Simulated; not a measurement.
**Ge (Germanium) (110): surface energy and levels**

Aim: for Ge (Germanium), compute energy, relaxation and work function or band edges of the (110) face.

Method: DFT LDA, scalar-relativistic, plane waves, PAW.

1 further run of the same task is left out (set aside as unsound or not needed).

**Experimental background.**

The values are for bulk germanium in the cubic diamond structure (Fd-3m); all but the Raman line are taken from reference works and serve as general guides rather than fine tests. The room-temperature lattice constant is 0.5658 nm [5] and the density at 298 K is 5.3234 g/cm³ [6]; the two agree to within 0.1%. At room temperature the linear thermal expansion coefficient is 5.8 × 10⁻⁶ /K and the specific heat is 0.31 J/(g K) [7]. The room-temperature elastic constants are C11 = 1.289, C12 = 0.483 and C44 = 0.671, in units of 10¹² dyn/cm² [3]. Coherent inelastic neutron scattering at room temperature puts the zone-centre optical phonon at 9.02 ± 0.02 THz [1]. Micro-Raman scattering with 488 nm excitation gives 301 cm⁻¹ for the same mode in a bulk reference sample [8], which agrees within the neutron uncertainty. At X the neutron frequencies are 2.38 ± 0.02 THz (TA), 7.14 ± 0.02 THz (the degenerate LA/LO mode) and 8.17 ± 0.03 THz (TO) [1]. At L they are 1.87 ± 0.02 THz (TA), 6.63 ± 0.04 THz (LA), 7.27 ± 0.02 THz (the optical mode of L1 symmetry) and 8.55 ± 0.03 THz (TO) [1].

The fundamental gap is indirect, from Γ8 to L6, and magnetotransmission at 1.5 K gives 0.744 ± 0.001 eV [4]. The 1S indirect exciton, measured at 2.1 and 5.1 K, lies at 0.74046 ± 0.00003 eV [4], lower by the exciton binding energy of roughly 4 meV, so it is not itself the band gap. The direct gap at Γ, from magnetoabsorption, is 0.898 ± 0.001 eV at 1.5 K and 0.805 ± 0.001 eV at 293 K [4], a fall of 0.093 eV on warming. Electroreflectance at 10 K gives a valence-band spin-orbit splitting of 0.297 eV [4]. A static calculation without spin-orbit coupling misses the rise of the valence-band top by a third of this splitting, about 0.1 eV, as well as the zero-point lowering of the gaps, and both omissions make its gaps larger. The pressure coefficients are 5 × 10⁻⁶ eV cm²/kgf for the indirect gap and 12 × 10⁻⁶ eV cm²/kgf for the direct gap [9], or about 0.05 and 0.12 eV/GPa. The static dielectric constant at room temperature is 16.0 [7].

Cyclotron and magnetophonon resonance over 30–100 K give electron masses at the L minimum of 0.0807 ± 0.0008 m0 (transverse) and 1.57 ± 0.03 m0 (longitudinal) [2]. At 30 K the electron mass at Γ is 0.0380 ± 0.0005 m0 from piezomagnetoreflectance, and the split-off hole mass is 0.095 ± 0.007 m0 from piezomagnetoabsorption [2]. Cyclotron resonance at 4 K, with the field along [100], [110] and [111] in turn, gives heavy-hole masses of 0.284 ± 0.001, 0.352 ± 0.004 and 0.376 ± 0.001 m0, and light-hole masses of 0.0438 ± 0.0003, 0.0430 ± 0.0003 and 0.0426 ± 0.0002 m0 [2]. These hole masses describe orbits around the field direction, not the band curvature along it.

Sources

[1] a printed reference work, on heat capacities and phonon frequencies of group IV semiconductors
[2] a printed reference work, on effective masses and transport in group IV semiconductors
[3] a printed reference work, on silicon and semiconductor properties for mechanical sensors
[4] a printed reference work, on band gaps and excitons of Group IV semiconductors
[5] a printed reference work, on introduction to compound semiconductors and their properties
[6] a printed reference work, on unit conversions and silicon and germanium properties
[7] a printed reference work, on semiconductor property tables for germanium, silicon, gallium arsenide
[8] "Defect-free high Sn-content GeSn on insulator grown by rapid melting growth" (2016, doi:10.1038/srep38386)
[9] a printed reference work, on pressure dependence of semiconductor energy gaps

The runs below aren't set against these values.

### 1 The system as given

Symmetry: Fd-3m, No. 227, cubic system. Conventional cell: a = 5.622 Å, b = 5.622 Å, c = 5.622 Å, α = 90.00°, β = 90.00°, γ = 90.00°. Ge (site symmetry -43m) is surrounded by 4 Ge at 2.43 Å.

As a file:

```
CELL_PARAMETERS angstrom
0.00000 2.81091 2.81091
2.81091 0.00000 2.81091
2.81091 2.81091 0.00000
ATOMIC_POSITIONS crystal
Ge 0.00000 0.00000 0.00000
Ge 0.25000 0.25000 0.25000
```

This cell was relaxed beforehand with the same method: volume 22.21 Å³/atom, gap on the mesh none (metal).

### 2 Bulk reference on the slab's mesh

Contents of input.yaml:

```yaml
crystal:
  lattice:
    - [3.9752274049, 0.0, 0.0]
    - [0.0, 5.6218205095, 0.0]
    - [1.9876137024, 2.8109102547, 1.9876137024]
  atoms:
    - { symbol: Ge, position: [0.0, 0.0, 0.0] }
    - { symbol: Ge, position: [0.5, 0.25, 0.0] }
basis:
  ecutwfc: 420
kpoints:
  mp_grid: { grid: [9, 6, 17] }
hamiltonian:
  xc: lda
scf:
  occupations: { method: gaussian, width: 0.1 }
output:
  forces: true
  stress: true
  eigenvalues: true
```

Command:

```sh
> dft run input.yaml --threads 2 --pin off --max-ram 5120MiB --backend cpu --events-out ev --progress --plain --runs-dir out
```

Standard output, shortened:

```text
[...]
SCF converged after 6 iterations
Free energy (F): -8431.439010 eV
[...]
E sigma→0 (E₀):  -8431.438861 eV
Entropy (-TS):   -0.000299 eV (-0.150 meV/atom)
Fermi energy:    8.557872 eV
[...]
--- Forces (eV/Å), atoms counted from 1 ---
  atom   1  Ge    -0.00005143     0.00283975    -0.00131525
  atom   2  Ge     0.00005143    -0.00283975     0.00131525
[...]
--- Stress (GPa, compression-positive) ---
        0.054978      -0.000778      -0.001157
       -0.000778       0.002522       0.004371
       -0.001157       0.004371       0.025591
  P = ⅓ Tr σ = 0.0277 GPa (0.277 kbar)
--- Band table (eV; the first three rows and the last of 460) ---
  k-point 0: bands = ["-16.4359", "-16.4355", "-16.4354", "-16.3978", "-16.3975", "-16.1761", "-16.1757", "-16.1756", "-16.1616", "-16.1612", "-4.4491", "8.5000", "8.5152", "8.5154", "8.5158", "11.0513", "11.0515", "11.0517"]
[...]
```

Run time: 7.4 s. Hardware: 2 threads of Arm Neoverse V2, shared host; peak memory 0.54 GiB.

The bulk reference has the slab's in-plane cell, mesh and smearing. Its energy with the smearing taken to zero: -4215.7194 eV/atom.

### 3 Cutting the (110) slab

Miller indices refer to the conventional cell of the relaxed bulk, Fd-3m (No. 227): a = 5.622 Å, b = 5.622 Å, c = 5.622 Å, α = 90.00°, β = 90.00°, γ = 90.00°.

The slab is a (110) slab, 11.9 Å thick as cut, with 15 Å of vacuum; its outer planes are Ge (top) and Ge (bottom).

The slab as cut. Layers, bottom to top:

| plane | atoms per cell | height over the lowest (Å) |
| --- | --- | --- |
| 1 | Ge2 | 0.00 |
| 2 | Ge2 | 1.99 |
| 3 | Ge2 | 3.98 |
| 4 | Ge2 | 5.96 |
| 5 | Ge2 | 7.95 |
| 6 | Ge2 | 9.94 |
| 7 | Ge2 | 11.93 |

(Part 1 of 3 ends here.)
